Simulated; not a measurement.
# S on an As site in GaAs, part 2 of 3

A defect calculation: S on an As site in GaAs, supercell of 32 sites, in the charges +1, 0.

DFT PBEsol, scalar-relativistic, plane waves, PAW. The steps go on from the part before.

## Step 6: Dielectric tensors of the host

input.yaml reads:

```yaml
crystal:
  lattice:
    - [0.0, 2.8289764091, 2.8289764091]
    - [2.8289764091, 0.0, 2.8289764091]
    - [2.8289764091, 2.8289764091, 0.0]
  atoms:
    - { symbol: Ga, position: [0.0, 0.0, 0.0] }
    - { symbol: As, position: [0.75, 0.75, 0.75] }
basis:
  ecutwfc: 420
kpoints:
  mp_grid: { grid: [8, 8, 8] }
hamiltonian:
  xc: pbesol
scf:
  occupations: { method: fixed }
output: {}
phonons:
  method: dfpt
  dielectric: true
  rigid_motions: translations
```

On the command line:

```bash
> dft run input.yaml --threads 4 --pin off --max-ram 8192MiB --backend cpu --events-out ev --progress --plain --runs-dir out
```

Log:

```text
Warning: RAYON_NUM_THREADS=4 ignored (pool sized by the plan → 4); use --threads N
Engine: dft, aarch64-unknown-linux-gnu
Pseudopotentials: kind: paw
Pseudopotential: Ga, paw, valence charge 13, recommended cutoff 420 eV (normal), Ga.paw
Pseudopotential: As, paw, valence charge 15, recommended cutoff 420 eV (normal), As.paw
Functional definition: PBEsol
  exchange = pbesol_x
  correlation = pbesol_c
Crystal: 2 atoms, lattice volume = 45.281 Å³
Basis set: ecut = 420 eV, 893 PW (Γ), exchange–correlation on 54×54×54 points (8 copies of the dense FFT grid, shifted against one another)
Bands: 18, of which v1, the nominal top of the filled ones, is band 14 counted from 1 (13 counted from 0)
Symmetry: 24 space group operations
k-points: 95 of 512 (irreducible under 4 space group operations, time reversal used)
Non-local potential: Ga, projectors of the file, l = 0: 2, l = 1: 2, l = 2: 3, l = 3: 1
Non-local potential: As, projectors of the file, l = 0: 2, l = 1: 2, l = 2: 3, l = 3: 1
PAW form: soft (Blöchl's): semilocal exchange-correlation on the pseudo side does not see the compensation charge
PAW frozen core: Ga, regenerated for the run's functional, and the local potential with it (the file was generated under x = pbe(κ = 0.804, μ = 0.2195149727645171), c = pbe(β = 0.06672455060314922))
PAW frozen core: As, regenerated for the run's functional, and the local potential with it (the file was generated under x = pbe(κ = 0.804, μ = 0.2195149727645171), c = pbe(β = 0.06672455060314922))
PAW one-centre angular grid: Ga, 590 points (default); XC on 64 Gauss nodes
PAW one-centre angular grid: As, 590 points (default); XC on 64 Gauss nodes
Initial density: superposition of atomic densities (neutral atoms: chi_scale 0, normalization atom), corrected by the library's trained network
Initial wavefunctions: pseudopotential atomic-orbital guess
Functional: x = pbesol(κ = 0.804, μ = 0.12345679012345678), c = pbesol(β = 0.046)
SCF iter   1: F=—  HF=-8556.857990 eV  |F-HF|=—  |Δ(HF+E_count)|=         —  Δρ=3.22e-3  dr2=7.66e-3  ethr=1.77e-3  ⟨swp⟩=4.8  Hψ=7154  notcnv=0  defer=146
preconditioner: auto → none  [insulator: Δε(μ)=0.412 eV  Ē_g=15.391 eV  n_scr=14 (ndim 8)  ℏωp=23.4 eV  f_vac=0.089  ε∞_Penn≈3.3]
SCF iter   2: F=—  HF=-8556.854832 eV  |F-HF|=—  |Δ(HF+E_count)|=   3.16e-3  Δρ=1.17e-3  dr2=5.98e-4  ethr=2.74e-5  ⟨swp⟩=2.3  Hψ=3253  notcnv=0  defer=179
SCF iter   3: F=—  HF=-8556.854848 eV  |F-HF|=—  |Δ(HF+E_count)|=   1.59e-5  Δρ=4.39e-4  dr2=9.05e-5  ethr=2.13e-6  ⟨swp⟩=2.0  Hψ=2765  notcnv=0  defer=180
SCF iter   4: F=—  HF=-8556.854850 eV  |F-HF|=—  |Δ(HF+E_count)|=   2.20e-6  Δρ=2.09e-4  dr2=1.21e-5  ethr=3.23e-7  ⟨swp⟩=2.0  Hψ=2695  notcnv=0  defer=178
SCF iter   5: F=—  HF=-8556.854854 eV  |F-HF|=—  |Δ(HF+E_count)|=   3.69e-6  Δρ=3.92e-5  dr2=3.89e-7  ethr=4.34e-8  ⟨swp⟩=2.0  Hψ=2565  notcnv=0
SCF iter   6: F=—  HF=-8556.854855 eV  |F-HF|=—  |Δ(HF+E_count)|=   1.08e-6  Δρ=3.54e-6  dr2=4.25e-9  ethr=1.39e-9  ⟨swp⟩=2.0  Hψ=2075  notcnv=0
SCF iter   7: F=—  HF=-8556.854855 eV  |F-HF|=—  |Δ(HF+E_count)|=  7.24e-10  Δρ=9.99e-7  dr2=2.32e-10  ethr=1.52e-11  ⟨swp⟩=2.0  Hψ=3040  notcnv=0
SCF iter   8: F=-8556.854855 eV  HF=-8556.854855 eV  |F-HF|=7.28e-12  |Δ(HF+E_count)|=  4.35e-10  Δρ=1.84e-7  dr2=7.19e-12  ethr=1.00e-12  ⟨swp⟩=6.9  Hψ=9099  notcnv=0
SCF 1 converged in 8 iterations: F = -8556.854855 eV  dr2 = 7.19e-12
DFPT response loops at Γ: preconditioner auto → none (the input reference at scf.mixing.eps_inf says where Resta's filter doesn't serve); β = 0.50; Broyden in place of MSR1
── the response to a field inside a basis, on 10×10×10 k-points: an SCF that follows is theirs, and a resumed run solves both again ──
Bands: 15, of which v1, the nominal top of the filled ones, is band 14 counted from 1 (13 counted from 0)
k-points: 110
[... 2 lines left out ...]
Eigensolver: Dense (110 Hₖ)
[... 5 lines left out ...]
SCF 1 converged in 4 iterations: F = -8556.858071 eV  dr2 = 1.07e-8
DFPT response loops at Γ: mixed as the last ones told, above
WARN: field response: ε∞ stands inside a basis, on 10×10×10 points; the force constants stand on the 8×8×8 k-mesh, whose period is 8.69 times the interband length at k = (0.0000, 0.0000, 0.0000), direct gap 0.425 eV, under 14: take them and everything formed from them as unconverged, and compare with a denser kpoints.mp_grid
SCF converged after 8 iterations
Free energy (F): -8556.854855 eV
Harris-Foulkes:  -8556.854855 eV  (|F-HF|=7.28e-12)
Internal energy: -8556.854855 eV  (E = F + TS)
E sigma→0 (E₀):  -8556.854855 eV
Fermi energy:    8.020788 eV
--- Per-component energies (eV) ---
  E_band       = -316.933918
  E_kinetic    = 219.371061
  E_local      = -3922.182426  (includes V_loc(G=0)·N_el)
  E_nonlocal   = -242.275850
  E_hartree    = 1973.089683
  E_xc         = -147.221760
  E_vxc        = -137.405957  (∫ρ·V_xc dr)
  E_paw        = -3742.765553  (= ΣΔE_a)
  E_vpaw       = -180.619794  (= ΣTr[D̂ρ^β])
  E_aug_tail   = -0.000137  (compensation charges beyond the density's cutoff)
  E_ewald      = -2696.699279
  E_core_change = 1.829407  (= ΣΔE_core)
  E_smearing   = -0.000000  (= −TS)
  E_closure    = 0.000000  (closes the sum)
  Σ components = -8556.854855   (vs F -8556.854855, Δ=0.00e0)
--- Band table (eV; the first three rows and the last of 95) ---
  k-point 0: bands = ["-27.1444", "-27.1444", "-27.1444", "-27.1345", "-27.1345", "-6.7612", "-6.7612", "-6.7612", "-6.6825", "-6.6825", "-4.7156", "8.0208", "8.0208", "8.0208", "8.4453", "11.7196", "11.7196", "11.7196"]
  k-point 1: bands = ["-27.1444", "-27.1443", "-27.1443", "-27.1345", "-27.1345", "-6.7750", "-6.7577", "-6.7577", "-6.6827", "-6.6827", "-4.5328", "6.0304", "7.7839", "7.7839", "9.5473", "12.0677", "12.0677", "12.1537"]
  k-point 2: bands = ["-27.1443", "-27.1440", "-27.1440", "-27.1344", "-27.1344", "-6.8050", "-6.7499", "-6.7499", "-6.6822", "-6.6822", "-4.0227", "3.8596", "7.3415", "7.3415", "9.3986", "12.5825", "12.5825", "13.8836"]
  k-point 94: bands = ["-27.1442", "-27.1438", "-27.1426", "-27.1347", "-27.1339", "-6.8611", "-6.7298", "-6.7170", "-6.6932", "-6.6789", "-2.1554", "1.3827", "4.4634", "4.6550", "12.6043", "12.6495", "13.3586", "13.9717"]
--- Phonons (Γ-DFPT): 2 representative perturbations + reference, on 95 of 512 k-points (Σ response iterations 6) ---
  k mesh reduced under 4 symmetry operations, with k and −k counted as one. Each operation leaves every solved perturbation unchanged. A smaller set is not considered because the run solves the response to a homogeneous field
  ASR residual: 1.830e-5 → 0.000e0 eV/Å²; symmetrization residual: 9.488e-6 eV/Å²
  ASR residual per site (eV/Å²): 1.83e-5 4.94e-6
  Γ frequencies (cm⁻¹): 0.00 0.00 0.00 262.89 262.89 262.89
  ε∞ (high-frequency dielectric tensor):
       14.247463    -0.000000    -0.000000
       -0.000000    14.247463     0.000000
       -0.000000     0.000000    14.247463
  ε⁰ (static dielectric tensor: ions relaxed, cell fixed):
       16.195213    -0.000000     0.000000
       -0.000000    16.195213     0.000000
        0.000000     0.000000    16.195213
  ε⁰ − ε∞ (ionic part):
        1.947751     0.000000     0.000000
        0.000000     1.947751     0.000000
        0.000000     0.000000     1.947751
  softest optical mode at Γ: 262.89 cm⁻¹; the repairs (sum rule, projections) moved no ω² at Γ by more than (0.54 cm⁻¹)²
  Born effective charges Z* (e; rows j = field, columns β = displacement):
    site 0:
         2.11509    0.00000    0.00000
        -0.00000    2.11509    0.00000
         0.00000   -0.00000    2.11509
    site 1:
        -2.11509   -0.00000   -0.00000
         0.00000   -2.11509   -0.00000
        -0.00000    0.00000   -2.11509
  Z* charge neutrality: 3.860e-5 e pre-enforcement
  solved inside a basis spanned on kpoints, on 10×10×10 k-points transformed towards the longest dipole: ε∞ is read to err by 4.1e-2, Z* by 1.6e-2 e (field_mesh: kpoints solves on kpoints); Z* is corrected for what the basis lacks
  optical modes at Γ without the LO–TO term, one row a degenerate level:
      ω (cm⁻¹)  modes    IR ((D/Å)²/amu)
        262.89      3             8.5736
  optical modes at Γ + LO–TO along q̂ = [1.0000, 0.0000, 0.0000]:
      ω (cm⁻¹)  modes    IR ((D/Å)²/amu)
        262.89      2             5.7157
        280.28      1             2.8579
  optical modes at Γ + LO–TO along q̂ = [0.0000, 1.0000, 0.0000]:
      ω (cm⁻¹)  modes    IR ((D/Å)²/amu)
        262.89      2             5.7157
        280.28      1             2.8579
  optical modes at Γ + LO–TO along q̂ = [0.0000, 0.0000, 1.0000]:
      ω (cm⁻¹)  modes    IR ((D/Å)²/amu)
        262.89      2             5.7157
        280.28      1             2.8579
```

Run time: 22 s. Hardware: 4 threads of Arm Neoverse V2, shared host; peak memory 0.7 GiB.

The static tensor (mean 16.20) goes into the defect inputs, where it screens the image charges.

## Step 7: Reference: the perfect crystal in the supercell

input.yaml reads:

```yaml
crystal:
  lattice:
    - [-5.6579528183, 5.6579528183, -5.6579528183]
    - [5.6579528183, 5.6579528183, 5.6579528183]
    - [5.6579528183, -5.6579528183, -5.6579528183]
  atoms:
    - { symbol: Ga, position: [0.25, 0.75, 0.0] }
    - { symbol: Ga, position: [0.0, 0.0, 0.0] }
    - { symbol: Ga, position: [0.5, 0.75, 0.75] }
    - { symbol: Ga, position: [0.75, 0.25, 0.0] }
    - { symbol: Ga, position: [0.25, 0.0, 0.75] }
    - { symbol: Ga, position: [0.5, 0.5, 0.0] }
    - { symbol: Ga, position: [0.0, 0.25, 0.75] }
    - { symbol: Ga, position: [0.75, 0.75, 0.5] }
    - { symbol: Ga, position: [0.5, 0.0, 0.5] }
    - { symbol: Ga, position: [0.75, 0.5, 0.75] }
    - { symbol: Ga, position: [0.0, 0.75, 0.25] }
    - { symbol: Ga, position: [0.25, 0.25, 0.5] }
    - { symbol: Ga, position: [0.0, 0.5, 0.5] }
    - { symbol: Ga, position: [0.75, 0.0, 0.25] }
    - { symbol: Ga, position: [0.5, 0.25, 0.25] }
    - { symbol: Ga, position: [0.25, 0.5, 0.25] }
    - { symbol: As, position: [0.25, 0.75, 0.75] }
    - { symbol: As, position: [0.0, 0.0, 0.75] }
    - { symbol: As, position: [0.5, 0.75, 0.5] }
    - { symbol: As, position: [0.75, 0.25, 0.75] }
    - { symbol: As, position: [0.25, 0.0, 0.5] }
    - { symbol: As, position: [0.5, 0.5, 0.75] }
    - { symbol: As, position: [0.0, 0.25, 0.5] }
    - { symbol: As, position: [0.75, 0.75, 0.25] }
    - { symbol: As, position: [0.5, 0.0, 0.25] }
    - { symbol: As, position: [0.75, 0.5, 0.5] }
    - { symbol: As, position: [0.0, 0.75, 0.0] }
    - { symbol: As, position: [0.25, 0.25, 0.25] }
    - { symbol: As, position: [0.0, 0.5, 0.25] }
    - { symbol: As, position: [0.75, 0.0, 0.0] }
    - { symbol: As, position: [0.5, 0.25, 0.0] }
    - { symbol: As, position: [0.25, 0.5, 0.0] }
basis:
  ecutwfc: 420
  xc_grid: 2
kpoints:
  mp_grid: { grid: [3, 3, 3], shift: [0.0, 0.0, 0.0] }
hamiltonian:
  xc: pbesol
scf:
  occupations: { method: gaussian, width: 0.02 }
output:
  forces: true
  stress: true
  eigenvalues: true
```

On the command line:

```bash
> dft run input.yaml --threads 4 --pin off --max-ram 8192MiB --backend cpu --events-out ev --progress --plain --runs-dir out
```

Log, shortened:

```text
Warning: RAYON_NUM_THREADS=4 ignored (pool sized by the plan → 4); use --threads N
[...]
[... 4 set-up lines as earlier in the session ...]
[...]
Crystal: 32 atoms, lattice volume = 724.499 Å³
[...]
  atom   4  Ga    -0.00000000     0.00000000    -0.00000000
  atom   5  Ga    -0.00000000     0.00000000    -0.00000000
  atom   6  Ga    -0.00000000     0.00000000    -0.00000000
  atom   7  Ga    -0.00000000     0.00000000    -0.00000000
  atom   8  Ga    -0.00000000     0.00000000     0.00000000
[...]
--- Stress (GPa, compression-positive) ---
        0.021987       0.000000      -0.000000
        0.000000       0.021987       0.000000
       -0.000000       0.000000       0.021987
  P = ⅓ Tr σ = 0.0220 GPa (0.220 kbar)
--- Band table (eV) ---
[...]
```

Wall time 33 s (4 threads of Arm Neoverse V2, shared host); peak memory 3.3 GiB.

The supercell's rows, in vectors of the relaxed cell: 1 -3 1; 1 1 1; -3 1 1.

## Step 8: The defect cell

The atom at (0.250, 0.750, 0.750) of the supercell is replaced. A small random displacement (spread 0.06 Å) lets the symmetry of the site break. Its neighbours are 4 Ga at 2.45 Å.

## Step 9: Relaxing the defect, charge 0

input.yaml, as its differences from that of step 7:

```diff
@@ -6,7 +6,7 @@
   atoms:
-    - { symbol: Ga, position: [0.25, 0.75, 0.0] }
+    - { symbol: Ga, position: [0.2510524591, 0.7577592468, 0.0118453791], spin: 0.2 }
     - { symbol: Ga, position: [0.0, 0.0, 0.0] }
-    - { symbol: Ga, position: [0.5, 0.75, 0.75] }
+    - { symbol: Ga, position: [0.5016508448, 0.7358874582, 0.7376261577], spin: 0.2 }
     - { symbol: Ga, position: [0.75, 0.25, 0.0] }
-    - { symbol: Ga, position: [0.25, 0.0, 0.75] }
+    - { symbol: Ga, position: [0.2494398254, -0.0011730039, 0.7449221205], spin: 0.2 }
     - { symbol: Ga, position: [0.5, 0.5, 0.0] }
@@ -18,3 +18,3 @@
     - { symbol: Ga, position: [0.25, 0.25, 0.5] }
-    - { symbol: Ga, position: [0.0, 0.5, 0.5] }
+    - { symbol: Ga, position: [-0.0021766151, 0.489650801, 0.496872352], spin: 0.2 }
     - { symbol: Ga, position: [0.75, 0.0, 0.25] }
@@ -22,3 +22,3 @@
     - { symbol: Ga, position: [0.25, 0.5, 0.25] }
-    - { symbol: As, position: [0.25, 0.75, 0.75] }
+    - { symbol: S, position: [0.2598979653, 0.7566324757, 0.7605792548], spin: 0.2 }
     - { symbol: As, position: [0.0, 0.0, 0.75] }
@@ -38,2 +38,10 @@
     - { symbol: As, position: [0.25, 0.5, 0.0] }
+  host:
+    lattice:
+      - [0.0, 2.8289764091, 2.8289764091]
+      - [2.8289764091, 0.0, 2.8289764091]
+      - [2.8289764091, 2.8289764091, 0.0]
+    atoms:
+      - { symbol: Ga, position: [0.0, 0.0, 0.0] }
+      - { symbol: As, position: [0.75, 0.75, 0.75] }
 basis:
@@ -49,3 +57,17 @@
   forces: true
-  stress: true
+  stress: false
   eigenvalues: true
+  populations: true
+  charged_corrections:
+    defect_position: [0.25, 0.75, 0.75]
+    epsilon: [[16.1952, 0.0, 0.0], [0.0, 16.1952, 0.0], [0.0, 0.0, 16.1952]]
+  write_density: true
+  write_potential: true
+  elf: true
+  volumetric_format: npy
+magnetization:
+  spin_polarized: true
+relax:
+  adjacent_minimum: "off"
+  f_tol: 0.025
+  max_steps: 45
```

On the command line:

```bash
> dft run input.yaml --threads 4 --pin off --max-ram 8192MiB --backend cpu --events-out ev --progress --plain --runs-dir out
```

Log, shortened:

```text
Warning: RAYON_NUM_THREADS=4 ignored (pool sized by the plan → 4); use --threads N
[...]
[... 2 set-up lines as earlier in the session ...]
Pseudopotential: S, paw, valence charge 6, recommended cutoff 420 eV (normal), S.paw
[... 2 set-up lines as earlier in the session ...]
[...]
Crystal: 32 atoms, lattice volume = 724.499 Å³
[...]
WARN: the starting moments were not kept: the SCF closed with an absolute magnetisation of 7.9e-4 μB, where they sum to 1 μB in size (5 sites). That is at most 0.1 of that sum. Measured as dr2_m measures the in/out step, that magnetisation stands 6.2e-9 eV from none, at or under the [...]
relax step   1: F+E_penalty+E_count = -132981.10140649 eV  Δ(F+E_penalty+E_count) = +0.000e0 eV  max|allowed force component| = 1.269e0 eV/Å  Δτ_max = 0.0000 Å  (14 SCF iters, dr2 threshold 1.56e-5 eV, accepted)
[...]
relax step   2: F+E_penalty+E_count = -132981.29213370 eV  Δ(F+E_penalty+E_count) = -1.907e-1 eV  max|allowed force component| = 2.635e-1 eV/Å  Δτ_max = 0.1052 Å  (6 SCF iters, dr2 threshold 1.00e-4 eV, accepted)
SCF iter   1: F=—  HF=-132981.307578 eV  |F-HF|=—  |Δ(HF+E_count)|=         —  Δρ=1.31e-3 (↑5.41e-4 ↓1.31e-3)  dr2=5.52e-3  dr2_m=3.24e-3  M=0.002 μB ∫|m|=0.007 μB  β_m=0.30  ethr=1.62e-5  ⟨swp⟩=3.1  Hψ=13178  notcnv=0  defer=1083
```

## Step 10: More of the same log: S on a As site (c), charge +0, atoms relaxed at the host's cell

The log, continued, shortened:

```text
[...]
spin=Collinear: Resta preconditioning applied to the charge; magnetization (m = ρ↑ − ρ↓) channel mixes plain (no charge-response kernel on spin).
SCF iter   2: F=—  HF=-132981.308175 eV  |F-HF|=—  |Δ(HF+E_count)|=   5.98e-4  Δρ=9.22e-4 (↑3.93e-4 ↓9.22e-4)  dr2=2.55e-3  dr2_m=1.61e-3  M=0.002 μB ∫|m|=0.005 μB  β_m=0.64  ethr=1.26e-6  ⟨swp⟩=1.0  Hψ=8512  notcnv=0  defer=1083
[...]
  atom   2  Ga    -0.00439215     0.00445964    -0.00250413
  atom   3  Ga     0.01310273    -0.00561434     0.00326249
  atom   4  Ga    -0.00448770    -0.00011220     0.00379183
  atom   5  Ga    -0.00110567     0.00152042    -0.00462407
  atom   6  Ga    -0.00189848     0.00023971    -0.00113414
  atom   7  Ga     0.00236931     0.00225273     0.00268944
  atom   8  Ga    -0.00365546    -0.00006653     0.00000570
[...]
--- Band table (eV; the first three rows and the last of 28) ---
[...]
```

## Step 11: The output, continued: S on a As site (c), charge +0, atoms relaxed at the host's cell

The log, continued, shortened:

```text
[...]
--- Relaxed structure (4 steps of the walk, 4 accepted, 0 SCFs on fresh bases) ---
  F+E_penalty+E_count = -132981.30896828 eV   max|allowed force component| = 1.310e-2 eV/Å
  atoms:
    - { symbol: Ga, position: [0.2501633545336211, 0.7497546961645049, 0.0016340837403998054] }
    - { symbol: Ga, position: [-0.0006175677593997066, -2.4099631893424603e-5, 0.0004515181185696803] }
[...]
    - { symbol: As, position: [0.2504821610669299, 0.24968292115381946, 0.25033834468182564] }
    - { symbol: As, position: [0.0023885562435386892, 0.5016872581795637, 0.25144342855691554] }
    - { symbol: As, position: [0.7487645778551062, 0.0002564722726989821, 0.00046775217237221556] }
    - { symbol: As, position: [0.5007692222763065, 0.24827612460620527, 0.0005448947366351597] }
    - { symbol: As, position: [0.25019123644333774, 0.4990012111487023, -0.002119335322361235] }
--- Löwdin populations: 32 sites ---
```

## Step 12: The log goes on: S on a As site (c), charge +0, atoms relaxed at the host's cell

Output, continued, shortened:

```text
  site symbol       q [e]    m [muB]
     0     Ga     12.9213     0.0000
     1     Ga     12.9736     0.0000
     2     Ga     12.9213     0.0000
     3     Ga     12.9736     0.0000
     4     Ga     12.9213     0.0000
     5     Ga     12.9736     0.0000
     6     Ga     12.9736     0.0000
     7     Ga     12.9736     0.0000
     8     Ga     12.9736     0.0000
     9     Ga     12.9736     0.0000
    10     Ga     12.9736     0.0000
[...]
    19     As     15.0002     0.0000
    20     As     14.9946     0.0000
    21     As     14.9946     0.0000
    22     As     14.9947     0.0000
    23     As     15.0002     0.0000
    24     As     14.9947     0.0000
    25     As     14.9946    -0.0000
    26     As     14.9945     0.0000
    27     As     15.0003     0.0000
    28     As     14.9947    -0.0000
    29     As     14.9946    -0.0000
    30     As     14.9948    -0.0000
    31     As     14.9946    -0.0000
  spilling = 0.001515 (of n_electrons = 439.000000)
```

Run time: 26 min. Hardware: 4 threads of Arm Neoverse V2, shared host; peak memory 5.9 GiB.

Relaxation path:

| step | energy from step 1 (eV/cell) | largest force component (eV/Å) |
| --- | --- | --- |
| 1 | 0.0000 | 1.2688 |
| 2 | -0.1907 | 0.2635 |
| 3 | -0.2076 | 0.0131 |
| 4 | -0.2076 | 0.0131 |

Step 1 is the start. Step 4 solves the same geometry again.

The atom that moved most is Ga3, by 0.14 Å.

For the maps the cell is shifted so that the defect's site lies at its middle.

Density in a lattice plane of the grid's cell (edges 9.80 and 9.80 Å, at 0.505 of the third edge), which holds Ga and S and As.

Ten even steps from ' ' (0.01 e/Å³) to '@' (42.82 e/Å³):
```
..                                            ..
                                                
                                                
            ::..        ::..                    
          --**..      --%%..                    
          ....                                  
                                                
                                                
                                    ....        
                                  ::%%..        
                                                
                                                
                                                
::                                  ::..        
@@..                              --**..      --
                                  ....          
                                                
                                                
::..        ..                                  
##..      --@@..                              --
```
Columns run along the first of these edges and rows up along the second, over one cell in 24 and 20 even steps from the bottom left corner. Atoms in the plane (fractional): Ga at (0.50, 0.76), Ga at (0.75, 0.50), Ga at (0.99, 0.26), Ga at (0.25, 0.00), S at (0.50, 0.51), As at (0.74, 0.25), As at (1.00, 0.01), As at (0.24, 0.75).

ELF in the same plane.

Values, 12 rows by 12 columns:
```
0.62 0.56 0.27 0.33 0.49 0.13 0.12 0.18 0.08 0.03 0.35 0.65
0.16 0.09 0.63 0.67 0.64 0.42 0.24 0.27 0.16 0.03 0.13 0.27
0.02 0.24 0.59 0.24 0.72 0.26 0.18 0.25 0.09 0.02 0.03 0.03
0.03 0.35 0.64 0.60 0.60 0.24 0.26 0.34 0.08 0.14 0.20 0.08
0.03 0.13 0.28 0.18 0.07 0.60 0.88 0.81 0.29 0.23 0.27 0.14
0.02 0.03 0.03 0.02 0.20 0.79 0.03 0.88 0.21 0.17 0.26 0.08
0.14 0.19 0.09 0.02 0.26 0.80 0.78 0.43 0.26 0.35 0.47 0.14
0.22 0.26 0.15 0.02 0.07 0.19 0.11 0.10 0.66 0.64 0.65 0.43
0.21 0.27 0.09 0.02 0.03 0.03 0.02 0.28 0.57 0.21 0.72 0.24
0.34 0.50 0.14 0.13 0.19 0.09 0.03 0.36 0.64 0.60 0.54 0.27
0.67 0.65 0.45 0.24 0.26 0.16 0.03 0.13 0.27 0.15 0.09 0.65
0.27 0.73 0.25 0.25 0.26 0.09 0.02 0.03 0.02 0.02 0.25 0.59
```
Columns run along the first of these edges and rows up along the second, over one cell in 12 and 12 even steps from the bottom left corner. Atoms in the plane (fractional): Ga at (0.50, 0.76), Ga at (0.75, 0.50), Ga at (0.99, 0.26), Ga at (0.25, 0.00), S at (0.50, 0.51), As at (0.74, 0.25), As at (1.00, 0.01), As at (0.24, 0.75).

Both are smooth fields of the valence electrons: close to the nuclei they are not physical.

Maxima of ELF outside the ion cores: 0.90 on the S–Ga line, 0.8 Å from S; 0.90 in the shell around S, 0.7 Å from S; 0.78 on the As–Ga line, 1.1 Å from As.

[end of part 2 of 3]
